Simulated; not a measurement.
# HfC: an energy map of one atom

The task, for HfC: map the energy of atom 2 (C) over a plane.

Method: DFT PBEsol, scalar-relativistic, plane waves, PAW.

## Step 1: The system as given

The structure is cubic, space group Fm-3m (No. 225). Conventional cell: a = 4.650 Å, b = 4.650 Å, c = 4.650 Å, α = 90.00°, β = 90.00°, γ = 90.00°. Hf (site symmetry m-3m) has 6 C at 2.33 Å in its first shell of neighbours. C (site symmetry m-3m) is surrounded by 6 Hf at 2.33 Å.

Structure file:

```
CELL_PARAMETERS angstrom
0.00000 2.32500 2.32500
2.32500 0.00000 2.32500
2.32500 2.32500 0.00000
ATOMIC_POSITIONS crystal
Hf 0.50000 0.50000 0.50000
C 0.00000 0.00000 0.00000
```

The cell is taken as given, not relaxed at this level.

## Step 2: Zero of energy

The reference gives a free energy of -15846.6935 eV, pressure -6.53 GPa, largest force 0.000 eV/Å and gap on the mesh none (metal). It was computed beforehand with the settings of the runs below.

## Step 3: Next: an energy map of one atom

Atom 2 (C) is moved by p along (0.707, 0.707, 0.000) and q along (0.000, 0.000, 1.000) (Å), all else fixed; its images in the other cells move with it. Points alike by symmetry are run once.

## Step 4: At p = -0.450, q = -0.450

input.yaml

```yaml
crystal:
  lattice:
    - [0.0, 2.325, 2.325]
    - [2.325, 0.0, 2.325]
    - [2.325, 2.325, 0.0]
  atoms:
    - { symbol: Hf, position: [0.5, 0.5, 0.5] }
    - { symbol: C, position: [-0.0967741935, -0.0967741935, -0.0400851835] }
basis:
  ecutwfc: 420
kpoints:
  mp_grid: { grid: [18, 18, 18] }
hamiltonian:
  xc: pbesol
scf:
  occupations: { method: gaussian, width: 0.15 }
output:
  forces: true
  stress: true
  eigenvalues: true
```

Started as:

```bash
$ dft run input.yaml --threads 1 --pin off --max-ram 2560MiB --backend cpu --events-out ev --progress --plain --runs-dir out
```

## Step 5: Point p = -0.450, q = 0.000

Changes to input.yaml since step 4:

```diff
@@ -7,3 +7,3 @@
     - { symbol: Hf, position: [0.5, 0.5, 0.5] }
-    - { symbol: C, position: [-0.0967741935, -0.0967741935, -0.0400851835] }
+    - { symbol: C, position: [0.0, 0.0, -0.136859377] }
 basis:
```

## Step 6: p = 0.000, q = -0.450

Changes to input.yaml since step 5:

```diff
@@ -7,3 +7,3 @@
     - { symbol: Hf, position: [0.5, 0.5, 0.5] }
-    - { symbol: C, position: [0.0, 0.0, -0.136859377] }
+    - { symbol: C, position: [-0.0967741935, -0.0967741935, 0.0967741935] }
 basis:
```

## Step 7: p = -0.450, q = -0.225

Changes to input.yaml since step 6:

```diff
@@ -7,3 +7,3 @@
     - { symbol: Hf, position: [0.5, 0.5, 0.5] }
-    - { symbol: C, position: [-0.0967741935, -0.0967741935, 0.0967741935] }
+    - { symbol: C, position: [-0.0483870968, -0.0483870968, -0.0884722802] }
 basis:
```

## Step 8: p = -0.225, q = -0.450

Changes to input.yaml since step 7:

```diff
@@ -7,3 +7,3 @@
     - { symbol: Hf, position: [0.5, 0.5, 0.5] }
-    - { symbol: C, position: [-0.0483870968, -0.0483870968, -0.0884722802] }
+    - { symbol: C, position: [-0.0967741935, -0.0967741935, 0.028344505] }
 basis:
@@ -20 +20,5 @@
   eigenvalues: true
+  write_density: true
+  write_potential: true
+  elf: true
+  volumetric_format: npy
```

## Step 9: p = -0.225, q = 0.000

Changes to input.yaml since step 8:

```diff
@@ -7,3 +7,3 @@
     - { symbol: Hf, position: [0.5, 0.5, 0.5] }
-    - { symbol: C, position: [-0.0967741935, -0.0967741935, 0.028344505] }
+    - { symbol: C, position: [0.0, 0.0, -0.0684296885] }
 basis:
@@ -20,5 +20 @@
   eigenvalues: true
-  write_density: true
-  write_potential: true
-  elf: true
-  volumetric_format: npy
```

## Step 10: p = 0.000, q = -0.225

Changes to input.yaml since step 9:

```diff
@@ -7,3 +7,3 @@
     - { symbol: Hf, position: [0.5, 0.5, 0.5] }
-    - { symbol: C, position: [0.0, 0.0, -0.0684296885] }
+    - { symbol: C, position: [-0.0483870968, -0.0483870968, 0.0483870968] }
 basis:
```

## Step 11: At p = -0.225, q = -0.225

Changes to input.yaml since step 10:

```diff
@@ -7,3 +7,3 @@
     - { symbol: Hf, position: [0.5, 0.5, 0.5] }
-    - { symbol: C, position: [-0.0483870968, -0.0483870968, 0.0483870968] }
+    - { symbol: C, position: [-0.0483870968, -0.0483870968, -0.0200425917] }
 basis:
```

(Steps that only read results are left out.)

What does the calculation give? Wanted: highest point; lowest point away from the origin.

The runs gave:

| quantity | value |
| --- | --- |
| highest point | 1.504 eV/cell at (p, q) = (-0.450, -0.450) |
| lowest point away from the origin | 0.182 eV/cell at (-0.225, 0.000) |

No computed point lies below the origin. Read as harmonic, the points at ±0.225 Å give force constants of 7.19 eV/Å² along p and 7.95 eV/Å² along q, so the site is nearly isotropic in this plane. The gap on the mesh runs from 0.00 to 1.09 eV over the map. These runs have no spin-orbit coupling; with Hf it would split and shift bands.

**Sources of the measured values.**

Hafnium carbide has the rock-salt structure ($Fm\bar{3}m$), with carbon in the octahedral holes of a face-centred cubic hafnium lattice and strong Hf–C bonds of mixed covalent, ionic and metallic character. The phase tolerates many carbon vacancies and its properties shift with carbon content, so the compiled values below are not fine tests of a calculation on stoichiometric HfC.

Reference works give the cubic cell edge as $4.638$ Å [7] and $4.64$ Å [9]; a third prints $4.641$ under the unit kX [8], though the number fits ångströms. At room temperature, zero-point motion and thermal expansion together enlarge the cell by roughly 0.1–0.2% over a static lattice, which is more than these values differ among themselves. The compiled X-ray density is $12.67$ g/cm³ [12], and a handbook gives $12.7$ g/cm³ [11]. An older handbook figure of $12.2$ g/cm³ [10] is too low for the ideal crystal with this cell.

The stiffness of the Hf–C network shows in the elastic modulus, measured by nanoindentation on a hot-pressed polycrystal at room temperature as $428 \pm 32$ GPa [1]. Compiled moduli are $433$ GPa [3] and $464$ GPa [2], the latter for hard-coating material, with a Poisson ratio of $0.18$ [2]. The first lies within the measured uncertainty and the second just above it.

Compiled mean linear expansion coefficients are $6.59 \times 10^{-6}$ K⁻¹ over 0–1200 °C [13] and $6.6 \times 10^{-6}$ K⁻¹ over 20–1500 °C [14]. An older value of $5.60 \times 10^{-6}$ K⁻¹ over 20–1000 °C [9] is low beside later measurements.

For the enthalpy of formation from the elements, compilations give $-230.1$ kJ/mol [4], $-251.04$ kJ/mol at 298 K [6] and $-60.1$ kcal/mol at 298.15 K [5]. The last two nearly coincide once converted, but both may be too negative.

In X-ray photoemission from an oxygen-deficient hafnium oxide film annealed in vacuum, a C 1s component at $282$ eV is attributed to Hf–C bonds, supported by new Hf 4f doublets [15]. It belongs to a carbide surface layer, not to bulk HfC.

Sources

[1] "High-entropy high-hardness metal carbides discovered by entropy descriptors" (2018, arXiv:1811.07730)
[2] a printed reference work, on hard coating materials and their mechanical thermal properties
[3] a printed reference work, on properties of hard compounds for cemented carbide tools
[4] a printed reference work, on thermochemical data of elements and inorganic compounds
[5] a printed reference work, on standard thermochemical properties of inorganic compounds
[6] a printed reference work, on heats of formation of ceramic compounds
[7] a printed reference work, on crystal data of ultrahigh-temperature ceramics and nitrides
[8] a printed reference work, on carbide, nitride and boride phases in superalloys
[9] a printed reference work, on properties of boride, silicide and carbide ceramics
[10] a printed reference work, on composition and properties of non-oxide ceramics
[11] a printed reference work, on thermal and electrical properties of inorganic compounds
[12] a printed reference work, on densities of metal borides and carbides
[13] a printed reference work, on physical properties of refractory transition metal compounds
[14] a printed reference work, on ultra-high temperature boride and carbide ceramics properties
[15] "Hafnium carbide formation in oxygen deficient hafnium oxide thin films" (2016, arXiv:1606.08227)

Time and hardware: 9 of the runs behind this (PBEsol single point; inputs of 2 atoms) took 8.2 s to 1.8 min of wall time each (median 43 s), on one thread of Arm Neoverse V1. The hosts were shared with other jobs. The program was a development build.
